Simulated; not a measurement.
# AlN (P6_3mc): from the first guess to the electronic structure, part 2 of 4

Aim: bring AlN (P6_3mc) to zero pressure, then compute its bands, density of states and charges.

DFT r²SCAN, scalar-relativistic, plane waves, PAW (the target; the first runs use scalar-relativistic PBE). The steps go on from the part before.

**3. First run at r²SCAN**

The input, input.yaml:

```yaml
crystal:
  lattice:
    - [3.1308729308, 0.0, 0.0]
    - [-1.5654364654, 2.7114154941, 0.0]
    - [0.0, 0.0, 5.0175159621]
  atoms:
    - { symbol: Al, position: [0.3333333333, 0.6666666667, 0.0015478938] }
    - { symbol: Al, position: [0.6666666667, 0.3333333333, 0.5015478938] }
    - { symbol: "N", position: [0.3333333333, 0.6666666667, 0.3834521062] }
    - { symbol: "N", position: [0.6666666667, 0.3333333333, 0.8834521062] }
basis:
  ecutwfc: 500
  ecutrho_ratio: 4
kpoints:
  mp_grid: { grid: [8, 8, 6] }
hamiltonian:
  xc: r2scan
scf:
  occupations: { method: gaussian, width: 0.05 }
output:
  forces: true
  stress: true
  eigenvalues: true
relax:
  f_tol: 0.02
  max_steps: 40
  cell: { stress_tol: 0.2, fix: [volume] }
```

The run is started by

```console
> dft run input.yaml --threads 4 --pin off --max-ram 7168MiB --backend cpu --events-out ev --progress --plain --runs-dir out
```

Standard output:

```text
Warning: RAYON_NUM_THREADS=4 ignored (pool sized by the plan → 4); use --threads N
Engine: dft, x86_64-unknown-linux-gnu
Pseudopotentials: kind: paw
Pseudopotential: Al, paw, valence charge 3, recommended cutoff 500 eV (meta_gga), Al.paw
Pseudopotential: N, paw, valence charge 5, recommended cutoff 500 eV (meta_gga), N.paw
Functional definition: r2SCAN
  parameter k0 = 0.174
  parameter k1 = 0.065
  parameter a1 = 4.9479
  exchange = r2scan_x(k0 = k0, k1 = k1, a1 = a1)
  correlation = r2scan_c
Crystal: 4 atoms, lattice volume = 42.594 Å³
Basis set: ecut = 500 eV, 1087 PW (Γ), exchange–correlation on 96×96×160 points (64 copies of the dense FFT grid, shifted against one another)
Bands: 12, of which v1, the nominal top of the filled ones, is band 8 counted from 1 (7 counted from 0)
Symmetry: 12 space group operations
Space group: P63mc (ITA 186), of the structure as read, at distance tolerance 3.5e-5 Å
k-points: 40 of 384 (time reversal used)
Non-local potential: Al, projectors of the file, l = 0: 2, l = 1: 2, l = 2: 1
Non-local potential: N, projectors of the file, l = 0: 2, l = 1: 2, l = 2: 1
PAW form: soft (Blöchl's): semilocal exchange-correlation on the pseudo side does not see the compensation charge
PAW frozen core: Al, regenerated for the run's functional (the file was generated under x = pbe(κ = 0.804, μ = 0.2195149727645171), c = pbe(β = 0.06672455060314922))
PAW frozen core: N, regenerated for the run's functional (the file was generated under x = pbe(κ = 0.804, μ = 0.2195149727645171), c = pbe(β = 0.06672455060314922))
PAW one-centre angular grid: Al, 302 points (default); XC on 160 Gauss nodes
PAW one-centre angular grid: N, 302 points (default); XC on 160 Gauss nodes
Initial density: superposition of atomic densities (neutral atoms: chi_scale 0, normalization atom), corrected by the library's trained network
Initial wavefunctions: pseudopotential atomic-orbital guess
Functional: x = r2scan, c = r2scan; τ floored in thin density (d = 2e-4 eV/Å³)
SCF iter   1: F=—  HF=-1856.818639 eV  |F-HF|=—  |Δ(HF+E_count)|=         —  Δρ=6.55e-3  dr2=1.82e-2  dr2_τ=2.95e-1  ethr=1.77e-3  ⟨swp⟩=5.8  Hψ=3162  notcnv=0
preconditioner: auto → none  [insulator: Δε(μ)=4.569 eV  Ē_g=14.044 eV  σ=0.050 eV  W_gap=1.00  n_scr=8 (ndim 8)  ℏωp=22.8 eV  f_vac=0.000  D(μ)=0.00/eV (n_scr^D=0)  ε∞_Penn≈3.6]
SCF iter   2: F=—  HF=-1856.956012 eV  |F-HF|=—  |Δ(HF+E_count)|=   1.37e-1  Δρ=4.50e-3  dr2=3.86e-3  dr2_τ=3.14e-4  ethr=1.14e-4  ⟨swp⟩=2.6  Hψ=1323  notcnv=0
SCF iter   3: F=—  HF=-1856.955671 eV  |F-HF|=—  |Δ(HF+E_count)|=   3.41e-4  Δρ=7.47e-4  dr2=1.84e-4  dr2_τ=6.54e-5  ethr=2.41e-5  ⟨swp⟩=1.1  Hψ=486  notcnv=0
SCF iter   4: F=—  HF=-1856.955650 eV  |F-HF|=—  |Δ(HF+E_count)|=   2.12e-5  Δρ=2.11e-4  dr2=2.05e-5  dr2_τ=1.15e-6  ethr=1.15e-6  ⟨swp⟩=2.0  Hψ=752  notcnv=0
SCF iter   5: F=—  HF=-1856.955644 eV  |F-HF|=—  |Δ(HF+E_count)|=   5.80e-6  Δρ=3.47e-5  dr2=5.78e-7  dr2_τ=7.86e-8  ethr=1.28e-7  ⟨swp⟩=2.0  Hψ=752  notcnv=0
SCF iter   6: F=—  HF=-1856.955644 eV  |F-HF|=—  |Δ(HF+E_count)|=   9.27e-8  Δρ=1.55e-5  dr2=1.23e-7  dr2_τ=2.61e-9  ethr=6.25e-10  ⟨swp⟩=5.2  Hψ=2458  notcnv=0
SCF iter   7: F=-1856.955644 eV  HF=-1856.955644 eV  |F-HF|=5.50e-9  |Δ(HF+E_count)|=   3.96e-9  Δρ=4.63e-6  dr2=1.09e-8  dr2_τ=2.80e-10  ethr=6.25e-10  ⟨swp⟩=4.0  Hψ=1476  notcnv=0
SCF 1 converged in 7 iterations: F = -1856.955644 eV  dr2 = 1.09e-8
relax step   1: F+E_penalty+E_count = -1856.95564433 eV  Δ(F+E_penalty+E_count) = +0.000e0 eV  max|allowed force component| = 2.771e-2 eV/Å  Δτ_max = 0.0000 Å  P = -4.702 GPa  Ω = 42.594 Å³  fix = [volume]  reactions: volume -4.702 GPa  (7 SCF iters, dr2 threshold 1.00e-7 eV, accepted)
Initial density: handed on by an earlier stage of this run
Initial wavefunctions: those handed on with the density
iter 1 solved again at ethr=3.86e-8 eV; its pass at ethr=3.10e-3 eV (dr2=6.18e-6 eV) is discarded
SCF iter   1: F=—  HF=-1856.955727 eV  |F-HF|=—  |Δ(HF+E_count)|=         —  Δρ=1.32e-4  dr2=7.31e-6  dr2_τ=3.53e-5  ethr=3.86e-8  ⟨swp⟩=2.3  Hψ=3235  notcnv=0
preconditioner: auto → none  [insulator: Δε(μ)=4.670 eV  Ē_g=13.991 eV  σ=0.050 eV  W_gap=1.00  n_scr=2 (ndim 8)  ℏωp=22.8 eV  f_vac=0.000  D(μ)=0.00/eV (n_scr^D=0)  ε∞_Penn≈3.6]
SCF iter   2: F=—  HF=-1856.955726 eV  |F-HF|=—  |Δ(HF+E_count)|=   7.71e-7  Δρ=6.61e-5  dr2=1.47e-6  dr2_τ=3.04e-8  ethr=3.86e-8  ⟨swp⟩=2.2  Hψ=803  notcnv=0
SCF iter   3: F=-1856.955726 eV  HF=-1856.955726 eV  |F-HF|=3.64e-9  |Δ(HF+E_count)|=   1.21e-7  Δρ=1.21e-5  dr2=4.08e-8  dr2_τ=5.29e-9  ethr=3.00e-10  ⟨swp⟩=2.9  Hψ=1870  notcnv=0
SCF 2 converged in 3 iterations: F = -1856.955726 eV  dr2 = 4.08e-8
relax step   2: F+E_penalty+E_count = -1856.95572599 eV  Δ(F+E_penalty+E_count) = -8.166e-5 eV  max|allowed force component| = 1.840e-2 eV/Å  Δτ_max = 0.0009 Å  P = -4.686 GPa  Ω = 42.594 Å³  energy of the carried Pulay correction = +4.025e-16 eV  fix = [volume]  reactions: volume -4.686 GPa  (3 SCF iters, dr2 threshold 4.80e-8 eV, accepted)
Initial wavefunctions: pseudopotential atomic-orbital guess (no wavefunctions were taken with the density)
iter 1 solved again at ethr=5.28e-9 eV; its pass at ethr=3.10e-3 eV (dr2=8.45e-7 eV) is discarded
SCF iter   1: F=—  HF=-1856.955724 eV  |F-HF|=—  |Δ(HF+E_count)|=         —  Δρ=1.22e-5  dr2=4.11e-8  dr2_τ=5.44e-9  ethr=5.28e-9  ⟨swp⟩=3.5  Hψ=4684  notcnv=0
SCF iter   2: F=—  HF=-1856.955724 eV  |F-HF|=—  |Δ(HF+E_count)|=   7.72e-9  Δρ=5.12e-6  dr2=5.64e-9  dr2_τ=1.43e-9  ethr=2.57e-10  ⟨swp⟩=2.0  Hψ=744  notcnv=0
SCF iter   3: F=—  HF=-1856.955724 eV  |F-HF|=—  |Δ(HF+E_count)|=   2.59e-9  Δρ=2.50e-6  dr2=1.21e-9  dr2_τ=1.21e-10  ethr=3.53e-11  ⟨swp⟩=2.5  Hψ=807  notcnv=0
SCF iter   4: F=-1856.955724 eV  HF=-1856.955724 eV  |F-HF|=1.82e-11  |Δ(HF+E_count)|=   1.44e-9  Δρ=2.55e-7  dr2=1.72e-11  dr2_τ=2.14e-12  ethr=4.00e-12  ⟨swp⟩=4.3  Hψ=1705  notcnv=0
SCF 3 converged in 4 iterations: F = -1856.955724 eV  dr2 = 1.72e-11
relax step   3: F+E_penalty+E_count = -1856.95572363 eV  Δ(F+E_penalty+E_count) = +2.367e-6 eV  max|allowed force component| = 1.849e-2 eV/Å  Δτ_max = 0.0000 Å  P = -4.685 GPa  Ω = 42.594 Å³  fix = [volume]  reactions: volume -4.685 GPa  stress off target by 9.44e-2 GPa on what of the cell is left free  SCF on the basis re-selected at this cell (its energy is not comparable with the rows above)  (4 SCF iters)
basis re-selected at this cell: Δ(F+E_penalty+E_count) = +2.367e-6 eV, ΔP = +0.001 GPa vs the last step (what re-selecting the basis moved, of the pressure what is left beyond the Pulay correction that the steps carried, after the strain that the cell walked since its last selection, with what the two solves' SCF thresholds leave and, on support functions, any second-order correction that the steps lacked; it is no measure of the basis error at this ecutwfc). This SCF's stress stands 9.44e-2 GPa from its target on what of the cell is left free (relax.cell.stress_tol is 2.00e-1 GPa) and its largest allowed force component is 1.85e-2 eV/Å (relax.f_tol is 2.00e-2 eV/Å): within both
SCF converged after 4 iterations
Free energy (F): -1856.955724 eV
Harris-Foulkes:  -1856.955724 eV  (|F-HF|=1.82e-11)
Internal energy: -1856.955724 eV  (E = F + TS)
E sigma→0 (E₀):  -1856.955724 eV
Fermi energy:    9.015120 eV
--- Per-component energies (eV) ---
  E_band       = 20.013313
  E_kinetic    = 319.264558
  E_local      = -452.884606  (includes V_loc(G=0)·N_el)
  E_nonlocal   = 108.066831
  E_hartree    = 158.561776
  E_xc         = -197.188147
  E_vxc        = -237.653235  (∫ρ·V_xc dr)
  E_paw        = -1204.605368  (= ΣΔE_a)
  E_vpaw       = -46.693868  (= ΣTr[D̂ρ^β])
  E_aug_tail   = 0.000034  (compensation charges beyond the density's cutoff)
  E_vtau       = 12.790005  (kinetic-family band-sum trace: ∫τ·v_τ [+ j·A + Jᵃ·Aᵃ] dr)
  E_ewald      = -587.991457
  E_core_change = -0.179345  (= ΣΔE_core)
  E_smearing   = -0.000000  (= −TS)
  E_closure    = 0.000000  (closes the sum)
  Σ components = -1856.955724   (vs F -1856.955724, Δ=0.00e0)
--- Forces (eV/Å), atoms counted from 1 ---
  atom   1  Al     0.00000000     0.00000000     0.01859192
  atom   2  Al    -0.00000000    -0.00000000     0.01859192
  atom   3  N     -0.00000000    -0.00000000    -0.01838329
  atom   4  N      0.00000000     0.00000000    -0.01838329
  max |Σ_I F_I| component: 4.17e-4 eV/Å
--- Stress (GPa, compression-positive) ---
       -4.638149       0.000000      -0.000000
        0.000000      -4.638149      -0.000000
       -0.000000      -0.000000      -4.779756
  P = ⅓ Tr σ = -4.6854 GPa (-46.854 kbar)
--- Band table (eV; the first three rows and the last of 40) ---
  k-point 0: bands = ["-9.1574", "-7.1190", "0.7178", "5.8157", "5.8157", "6.4692", "6.4692", "6.6801", "11.3501", "14.0116", "18.0791", "18.5747"]
  k-point 1: bands = ["-9.0537", "-7.3085", "1.0756", "5.8571", "5.8571", "6.0828", "6.4231", "6.4231", "11.8497", "14.0683", "17.8979", "18.5381"]
  k-point 2: bands = ["-8.7543", "-7.7678", "2.0290", "4.7874", "5.9720", "5.9720", "6.2988", "6.2988", "12.8397", "14.0913", "17.6160", "18.5829"]
  k-point 39: bands = ["-6.7706", "-6.7706", "1.6904", "1.6904", "3.2107", "3.2107", "5.8354", "5.8354", "14.1730", "14.1730", "15.8303", "15.8303"]
--- Relaxed structure (2 steps of the walk, 2 accepted, 1 SCFs on fresh bases) ---
  F+E_penalty+E_count = -1856.95572363 eV   max|allowed force component| = 1.849e-2 eV/Å   (the final SCF, on the basis selected at the relaxed cell)
  cell:  # Å, volume = 42.5942 Å³
    - [3.1295960990116636, 2.3635774677312758e-20, -2.363577467731483e-20]
    - [-1.5647980495058318, 2.71030972532878, 1.1817887338657267e-20]
    - [-3.787853398751273e-20, -2.7670212159625746e-34, 5.021610951089077]
  atoms:
    - { symbol: Al, position: [0.33333333333333337, 0.6666666666666667, 0.0017250501801704353] }
    - { symbol: Al, position: [0.6666666666666667, 0.33333333333333337, 0.5017250501801706] }
    - { symbol: N, position: [0.33333333333333337, 0.6666666666666667, 0.38327494981982957] }
    - { symbol: N, position: [0.6666666666666667, 0.33333333333333337, 0.8832749498198296] }
```

Wall time 6.9 s (4 threads of Intel Xeon Platinum 8259CL at 2.50GHz (Skylake/Cascade Lake), shared host); peak memory 0.48 GiB.

The steps of the relaxation:

| step | energy from step 1 (meV/atom) | largest force component (eV/Å) | pressure (GPa) | volume (Å³/atom) |
| --- | --- | --- | --- | --- |
| 1 | 0.0 | 0.028 | -4.70 | 10.649 |
| 2 | 0.0 | 0.018 | -4.69 | 10.649 |
| 3 | 0.0 | 0.018 | -4.69 | 10.649 |

Step 1 is the start. Step 3 repeats the geometry before it on a plane-wave basis chosen anew for the final cell, which leaves the energy as it was.

This gives: volume 10.649 Å³/atom, pressure -4.69 GPa, gap on the mesh 4.67 eV.

(Part 2 of 4 ends here.)
